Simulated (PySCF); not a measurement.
# difluoromethane (CH2F2): electronic excitations and core binding energies

Wanted: the electronic excitations and core binding energies of difluoromethane (CH2F2) (`FCF`), by calculation.

Computed with PySCF 2.14.0, with density-fitted response routines of our own, on a single molecule in the gas phase. Atoms count from 0, in the outputs and in this text.

### 1 Starting geometry

5 atoms, charge 0, multiplicity 1; geometry from: GFN2-xTB.

Bonds of the start (Å): F0–C1 1.34, C1–F2 1.34, C1–H3 1.10, C1–H4 1.10.

### 2 Ultraviolet spectrum: B3LYP/def2-SVPD

Job settings and geometry (Å):

```
{"job": {"kind": "uv", "xc": "B3LYP", "basis": "def2-SVPD", "nstates": 8, "ntriplets": 3}, "charge": 0, "multiplicity": 1}
F     -1.061798     0.749492    -0.067319
C     -0.000677    -0.072943    -0.001414
F      1.112605     0.679818     0.021301
H     -0.057188    -0.650432     0.931565
H      0.015680    -0.703082    -0.901319
```

Level: TDDFT B3LYP/def2-SVPD, vertical, gas phase, core orbitals frozen in the response.

**Question.** This job is followed by: delta-SCF UKS SCAN, pcX-2 on the ionised atom, pcseg-1 elsewhere, spin-free X2C. What will the session give for the following? lowest singlet (B3LYP/def2-SVPD); brightest single state of those computed; lowest triplet; F1s binding energies, SCAN/pcX-2; C1s binding energies, SCAN/pcX-2.

The runs gave:

```
                                quantity                         value
        lowest singlet (B3LYP/def2-SVPD)   9.09 eV (136 nm), f = 0.032
brightest single state of those computed  state 4, 10.63 eV, f = 0.072
                          lowest triplet                       8.79 eV
        F1s binding energies, SCAN/pcX-2                  F0 693.69 eV
        C1s binding energies, SCAN/pcX-2                  C1 296.26 eV
```

What this shows: The lowest singlet, at 9.09 eV, is HOMO→LUMO 0.99 and is weak; of the 8 states computed, the strongest absorption comes from state 4 at 10.63 eV. The lowest triplet lies 0.30 eV below the lowest singlet (triplets in Tamm-Dancoff, singlets in full TDDFT). States above −ε(HOMO) lie where TDDFT describes them poorly and they hang on the basis; the brightest is among them.

**Sources of the measured values.**

Difluoromethane is a near-prolate asymmetric top, and its rotational constants are A = 1.639, B = 0.354 and C = 0.309 cm⁻¹ [4]. Compiled values of the gas-phase electric dipole moment are 1.97 D [8], 1.978 D [9] and 6.54 × 10⁻³⁰ C m [7]; the last is an older value and, once converted, slightly below the other two.

Three ground-state vibrational wavenumbers come from an older compilation: 1508 cm⁻¹ for the CH₂ deformation ν₂, 1079 cm⁻¹ for the C–F stretch ν₃ and 532 cm⁻¹ for the CF₂ deformation ν₄ [12]. The ν₃ value is unusual, since this fundamental is normally placed near 1110 cm⁻¹.

The standard enthalpy of formation of the gas is given as −452.2 kJ/mol [5] and −452.3 kJ/mol [6]. An older compiled value, −106.3 kcal/mol [2], is less negative by about 7 kJ/mol. The atomization enthalpy of 420.1 kcal/mol [2] probably rests on that older value and would then be slightly too low. A static calculation leaves out the zero-point energy, roughly 20 kcal/mol, and so gives a larger atomization energy than the measured enthalpy.

The first ionisation energy is 12.71 eV [10]. Dissociative photoionization to CHF₂⁺ and a hydrogen atom has a 0 K onset of 13.060 ± 0.015 eV [1]. The C 1s binding energy, from X-ray photoelectron spectroscopy of the gas, is 296.4 ± 0.2 eV [3].

In the vacuum-ultraviolet absorption spectrum, the first band is centred on 9.28 eV, a value quoted from earlier work that compared absorption with fluorescence [11]. The second band, recorded with synchrotron radiation on commercial gas at room temperature, is most intense at 10.285 eV, above its apparent onset; it is assigned to a Rydberg state with n = 3, whereas the first band is described as largely valence in character [11]. In a reanalysed earlier spectrum, a peak at 11.732 eV is assigned, with the help of a calculation, to the 3¹B₁ valence state, which accounts for some of the peaks in the third band but not for its whole range [11]. The most intense band of the spectrum, also from earlier data, is about 2 eV wide with a broad maximum near 15.7 eV; it overlaps the band before it and is held to contain both valence and Rydberg states, so the maximum is not the energy of a single transition [11].

Sources

[1] a printed reference work, on dissociative photoionization thermochemistry of fluorinated ethenes
[2] a printed reference work, on atomization energies and formation heats of organic molecules
[3] a printed reference work, on core-level binding energies of small gas molecules
[4] a printed reference work, on rotational constants, vibrational frequencies and rotation barriers of molecules
[5] a printed reference work, on standard thermodynamic properties of carbon compounds
[6] a printed reference work, on standard thermodynamic properties of chemical substances
[7] a printed reference work, on molecular polarisabilities and hyperpolarisabilities of small molecules
[8] a printed reference work, on gas-phase electric dipole moments of small molecules
[9] a printed reference work, on electric dipole moments of small molecules
[10] a printed reference work, on gas-phase proton affinities and ionisation energies
[11] "The valence and Rydberg states of difluoromethane: A combined experimental vacuum ultraviolet spectrum absorption and theoretical study by ab initio configuration interaction and density functional computations" (2023, arXiv:2307.13354)
[12] a printed reference work, on photoelectron spectra of fluoromethanes and halogenated ethane

Of two timed runs behind this (inputs of 5 atoms), the shorter took 2.1 s of wall time and the longer 2.2 s, on one thread (processor not recorded). Of these: TDDFT B3LYP/def2-SVPD, 2.1 s.
